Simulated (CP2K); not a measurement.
# CH3 (SMILES [CH3]): UB3LYP/6-31G(d) (spherical functions)

What is the vertical doublet–quartet gap of CH3 at UB3LYP/6-31G* (spherical functions)? 

Program for the calculation: CP2K 2026.2.

1 further run of the same task is left out (set aside as unsound or not needed).

**Experimental background.**

The values concern the free radical, except for two hyperfine splittings taken in condensed surroundings.

The adiabatic ionisation energy from ZEKE photoelectron spectroscopy of the gas-phase radical is 9.8380 ± 0.0004 eV, as compiled in [4]. Other reference works give 9.843 eV [5] and 9.84 eV [6] for the first ionisation energy.

The compiled electron affinity is 0.08 ± 0.03 eV [1]. Photoelectron imaging at 3.5 eV of a fragment from photodissociated pyruvate anions gave an adiabatic value of about 0.1 eV; the fragment was identified as CH₃⁻ with the help of a molecular dynamics simulation [2]. This is a consistency check rather than a finer measurement.

The compiled enthalpy of formation at 298 K is 145.7 kJ/mol [7] or 146.7 kJ/mol [8], and a standard value of 145.7 kJ/mol also appears in [9]. At 0 K it is 150.0 kJ/mol [8], the more direct counterpart of a calculation without thermal terms. At 298.16 K the gas has a compiled heat capacity Cp of 9.25 cal/(mol K) and an entropy of 46.38 cal/(mol K) [3].

The compiled H₂C–H dissociation energy is 462 kJ/mol [5], which matches a bond enthalpy near 298 K. A static well depth lies higher by roughly 30 kJ/mol, mainly because the radical loses zero-point energy when the bond breaks.

The radical is planar, with H–C–H angles of 120° [11]. Compiled C–H lengths are 1.074 Å [5], 1.079 Å [11] and 1.091 Å [10]. The last is unusually long against the accepted length of about 1.08 Å, and the other two are not a test at the level of a few thousandths of an ångström.

The isotropic ¹³C coupling, measured by EPR in liquid solution, is 3.85 mT as compiled in [13]. Out-of-plane vibration mixes carbon s character into the singly occupied orbital, so a calculation at the fixed planar geometry should fall below this value.

For CD₃, made by 248 nm photolysis of CD₃CN in a frozen ionic liquid at 50 K, the line separation is 3.3 G, against a quoted literature value of 3.4 G; the lines overlap the signal of another radical [12]. A calculated proton coupling must be divided by about 6.5 before its magnitude is compared.

Sources

[1] a printed reference work, on electron affinities of molecules and radicals
[2] "Photochemistry of the pyruvate anion produces CO2, CO, CH3–, CH3, and a low energy electron" (2022, doi:10.1038/s41467-022-28582-4)
[3] a printed reference work, on ab initio thermochemistry of hydrogen abstraction reactions
[4] a printed reference work, on photoelectron spectroscopy and thermochemistry of reactive organic molecules
[5] a printed reference work, on structure and properties of AH3 type molecules
[6] a printed reference work, on gas-phase proton affinities and ionisation energies
[7] a printed reference work, on hydrocarbon photochemistry in outer planet atmospheres
[8] a printed reference work, on gas-phase enthalpies of formation of atmospheric species
[9] a printed reference work, on standard thermodynamic properties of chemical substances
[10] a printed reference work, on fitting interatomic potentials for hydrocarbons
[11] a printed reference work, on INDO calculated versus experimental small molecule geometries
[12] "EPR Study of Radicals in Irradiated Ionic Liquids and Implications for the Radiation Stability of Ionic Liquid-Based Extraction Systems" (2007, arXiv:physics/0703027)
[13] a printed reference work, on EPR hyperfine couplings of sigma-type organic radicals

This is context; the session makes no direct comparison.

## Step 1: Starting point

The species is CH3 (4 atoms), meant as a doublet with charge 0. As SMILES, `[CH3]`. The shape is that of a PBE0-D4/def2-TZVP optimisation.

Bond lengths: C1–H2 1.080 Å, C1–H3 1.080 Å, C1–H4 1.080 Å. Angles: H2–C1–H3 120.0°, H2–C1–H4 120.0°, H3–C1–H4 120.0°.

## Step 2: A single-point energy at UB3LYP/6-31G(d) (spherical functions)

File mol.inp:

```
&GLOBAL
  PROJECT mol
  RUN_TYPE ENERGY
  PRINT_LEVEL MEDIUM
&END GLOBAL

&FORCE_EVAL
  METHOD QS
  &DFT
    BASIS_SET_FILE_NAME ./6_31gs.basis
    POTENTIAL_FILE_NAME POTENTIAL
    CHARGE 0
    MULTIPLICITY 2
    LSD T
    &QS
      METHOD GAPW
      EPS_DEFAULT 1.0E-10
    &END QS
    &MGRID
      CUTOFF 280
      REL_CUTOFF 50
      NGRIDS 4
    &END MGRID
    ! no periodic images
    &POISSON
      PERIODIC NONE
      POISSON_SOLVER MULTIPOLE
    &END POISSON
    &SCF
      SCF_GUESS ATOMIC
      EPS_SCF 1.0E-06
      MAX_SCF 40
      &OT ON
        MINIMIZER DIIS
        PRECONDITIONER FULL_SINGLE_INVERSE
      &END OT
      &OUTER_SCF
        EPS_SCF 1.0E-06
        MAX_SCF 5
      &END OUTER_SCF
    &END SCF
    &XC
      &XC_FUNCTIONAL
        &HYB_GGA_XC_B3LYP
        &END HYB_GGA_XC_B3LYP
      &END XC_FUNCTIONAL
      &HF
        FRACTION 0.2
        &SCREENING
          EPS_SCHWARZ 1.0E-10
          SCREEN_ON_INITIAL_P F
        &END SCREENING
        &INTERACTION_POTENTIAL
          POTENTIAL_TYPE COULOMB
        &END INTERACTION_POTENTIAL
        &MEMORY
          MAX_MEMORY 1050
        &END MEMORY
      &END HF
    &END XC
    &PRINT
      &MOMENTS
        PERIODIC F
        REFERENCE COM
        MAX_MOMENT 1
      &END MOMENTS
      &MO_CUBES
        NLUMO 3
        NHOMO -1
        WRITE_CUBE F
      &END MO_CUBES
      &LOWDIN ON
      &END LOWDIN
      &HIRSHFELD OFF
      &END HIRSHFELD
    &END PRINT
  &END DFT
  &SUBSYS
    ! box in angstrom
    &CELL
      ABC [angstrom] 8.7 8.6 8.2
      PERIODIC NONE
    &END CELL
    &COORD
      SCALED T
      C    0.50524138   0.49025581   0.50070122
      H    0.51572414   0.59512791   0.57231098
      H    0.40372414   0.47076744   0.42768902
      H    0.59627586   0.40487209   0.50209146
    &END COORD
    &KIND C
      BASIS_SET 6-31Gs
      POTENTIAL ALL
      LEBEDEV_GRID 194
      RADIAL_GRID 100
    &END KIND
    &KIND H
      BASIS_SET 6-31Gs
      POTENTIAL ALL
      LEBEDEV_GRID 194
      RADIAL_GRID 100
    &END KIND
  &END SUBSYS
&END FORCE_EVAL
```

On the command line:

```sh
$ OMP_NUM_THREADS=1 cp2k.psmp mol.inp > mol.out
```

The program printed:

```text
CP2K| version string:                                       CP2K version 2026.2
[...]
 GLOBAL| Method name                                                        CP2K
[...]
 GLOBAL| Run type                                                         ENERGY
[...]
 DFT| Spin unrestricted (spin-polarized) Kohn-Sham calculation               UKS
 DFT| Multiplicity                                                             2
[...]
 DFT| Charge                                                                   0
[...]
 FUNCTIONAL| HYB_GGA_XC_B3LYP:
[...]
 QS| Method:                                                                GAPW
[...]
 QS| Density cutoff [a.u.]:                                                140.0
[...]
 QS| Relative density cutoff [a.u.]:                                        25.0
[...]
                             - Atoms:                                          4
[...]
                             - Spherical basis functions:                     20
[...]
 Number of electrons:                                                          5
[...]
     1 OT DIIS     0.80E-01    1.6     0.52676533       -38.7770107704 -3.88E+01
[...]
    27 OT DIIS     0.80E-01    1.4     0.00000077       -39.8372148053 -1.03E-11
  *** SCF run converged in    27 steps ***
[...]
  Overlap energy of the core charge distribution:               0.00000339921473
  Self energy of the core charge distribution:                -33.34416849565939
  Core Hamiltonian energy:                                     -5.81839814586420
  Hartree energy:                                              13.56436882051356
  Exchange-correlation energy:                                 -2.40669495825667
  Hartree-Fock Exchange energy:                                -1.24575457630528
[...]
                     Mulliken Population Analysis
 #  Atom  Element  Kind  Atomic population (alpha,beta) Net charge  Spin moment
       1     C        1         3.820496     2.665299    -0.485794     1.155197
       2     H        2         0.393142     0.444874     0.161984    -0.051733
       3     H        2         0.393154     0.444881     0.161964    -0.051727
       4     H        2         0.393209     0.444946     0.161846    -0.051737
 # Total charge and spin        5.000000     4.000000     0.000000     1.000000
[...]
  Dipole moment [Debye]
    X= -0.1296338E-03 Y=  0.2325277E-03 Z= -0.5015026E-04  Total=      0.0002709
[...]
 HOMO - LUMO gap [eV] :    9.778035
 ENERGY| Total FORCE_EVAL ( QS ) energy [hartree]            -39.837214805326418
[...]
```

Wall time 93 s (1 thread of Arm Neoverse V1, shared host); peak memory 0.5 GiB.

## Step 3: The quartet

File qs.inp:

```
&GLOBAL
   PROJECT qs
   RUN_TYPE ENERGY
   PRINT_LEVEL MEDIUM
&END GLOBAL

&FORCE_EVAL
   METHOD QUICKSTEP
   &DFT
      BASIS_SET_FILE_NAME ./6_31gs.basis
      POTENTIAL_FILE_NAME POTENTIAL
      MULTIPLICITY 4
      UKS T
      ! Quickstep
      &QS
         METHOD GAPW
         EPS_DEFAULT 1.0E-10
      &END QS
      ! plane-wave cutoff in Ry
      &MGRID
         CUTOFF 280
         REL_CUTOFF 50
         NGRIDS 4
      &END MGRID
      &POISSON
         PERIODIC NONE
         POISSON_SOLVER MULTIPOLE
      &END POISSON
      &SCF
         SCF_GUESS ATOMIC
         EPS_SCF 1.0E-07
         MAX_SCF 150
         ADDED_MOS 10
         &DIAGONALIZATION
            ALGORITHM STANDARD
         &END DIAGONALIZATION
         &MIXING
            METHOD DIRECT_P_MIXING
            ALPHA 0.4
         &END MIXING
      &END SCF
      ! functional
      &XC
         &XC_FUNCTIONAL
            &HYB_GGA_XC_B3LYP
            &END HYB_GGA_XC_B3LYP
         &END XC_FUNCTIONAL
         &HF
            FRACTION 0.2
            &SCREENING
               EPS_SCHWARZ 1.0E-10
            &END SCREENING
            &MEMORY
               MAX_MEMORY 1050
            &END MEMORY
         &END HF
      &END XC
      &PRINT
         &MOMENTS
            PERIODIC F
            REFERENCE COM
            MAX_MOMENT 1
         &END MOMENTS
         &MO ON
            ENERGIES T
            OCCUPATION_NUMBERS T
            NDIGITS 6
            &EACH
               QS_SCF 0
            &END EACH
            ADD_LAST NUMERIC
         &END MO
         &LOWDIN ON
         &END LOWDIN
         &HIRSHFELD OFF
         &END HIRSHFELD
      &END PRINT
   &END DFT
   ! atoms, cell and kinds
   &SUBSYS
      &CELL
         ABC 8.7 8.6 8.2
         PERIODIC NONE
      &END CELL
      &COORD
         C      0.000000     0.000000     0.000000
         H      0.091200     0.901900     0.587200
         H     -0.883200    -0.167600    -0.598700
         H      0.792000    -0.734300     0.011400
      &END COORD
      &TOPOLOGY
         &CENTER_COORDINATES
         &END CENTER_COORDINATES
      &END TOPOLOGY
      &KIND C
         BASIS_SET 6-31Gs
         POTENTIAL ALL
         LEBEDEV_GRID 194
         RADIAL_GRID 100
      &END KIND
      &KIND H
         BASIS_SET 6-31Gs
         POTENTIAL ALL
         LEBEDEV_GRID 194
         RADIAL_GRID 100
      &END KIND
   &END SUBSYS
&END FORCE_EVAL
```

On the command line:

```sh
$ OMP_NUM_THREADS=1 cp2k.psmp -i qs.inp > qs.out 2>&1
```

The program printed:

```text
CP2K| version string:                                       CP2K version 2026.2
[...]
 GLOBAL| Method name                                                        CP2K
[...]
 GLOBAL| Run type                                                         ENERGY
[...]
 DFT| Spin unrestricted (spin-polarized) Kohn-Sham calculation               UKS
 DFT| Multiplicity                                                             4
[...]
 DFT| Charge                                                                   0
[...]
 FUNCTIONAL| HYB_GGA_XC_B3LYP:
[...]
 QS| Method:                                                                GAPW
[...]
 QS| Density cutoff [a.u.]:                                                140.0
[...]
 QS| Relative density cutoff [a.u.]:                                        25.0
[...]
                             - Atoms:                                          4
[...]
                             - Spherical basis functions:                     20
[...]
 Number of electrons:                                                          6
[...]
     1 P_Mix/Diag. 0.40E+00    1.5     3.32028266       -40.0001129505 -4.00E+01
[...]
    63 DIIS/Diag.  0.24E-07    1.4     0.00000010       -39.3968158305  5.68E-14
  *** SCF run converged in    63 steps ***
[...]
  Overlap energy of the core charge distribution:               0.00000339921632
  Self energy of the core charge distribution:                -33.34416849565939
  Core Hamiltonian energy:                                     -5.63572263277910
  Hartree energy:                                              13.74551298064267
  Exchange-correlation energy:                                 -2.35596922650306
  Hartree-Fock Exchange energy:                                -1.23546682504668
[...]
  Ideal and single determinant S**2 :                    3.750000       3.752226
[...]
                     Mulliken Population Analysis
 #  Atom  Element  Kind  Atomic population (alpha,beta) Net charge  Spin moment
       1     C        1         3.828345     2.272880    -0.101225     1.555465
       2     H        2         0.571386     0.330083     0.098531     0.241304
       3     H        2         1.029756     0.067003    -0.096758     0.962753
       4     H        2         0.570513     0.330035     0.099452     0.240478
 # Total charge and spin        6.000000     3.000000     0.000000     3.000000
[...]
  Dipole moment [Debye]
    X=  0.8598599E+00 Y=  0.1599291E+00 Z=  0.5813949E+00  Total=      1.0502173
 ENERGY| Total FORCE_EVAL ( QS ) energy [hartree]            -39.396815830516957
[...]
```

Wall time 88 s (1 thread of Arm Neoverse V1, shared host); peak memory 0.5 GiB.

## Step 4: What came out

At UB3LYP/6-31G* (spherical functions):

```
                                        quantity         value
                           doublet: total energy  -39.83721 Eh
                          doublet: dipole moment        0.00 D
     doublet: HOMO energy (highest over α and β)      -6.10 eV
      doublet: LUMO energy (lowest over α and β)      -1.30 eV
                                   doublet: ⟨S²⟩         0.754
                           quartet: total energy  -39.39682 Eh
                          quartet: dipole moment        1.05 D
     quartet: HOMO energy (highest over α and β)      -0.18 eV
                                   quartet: ⟨S²⟩         3.752
vertical energy of the quartet above the doublet     11.984 eV
```

In words: At this shape the quartet lies 11.98 eV (1156 kJ/mol) above the doublet.
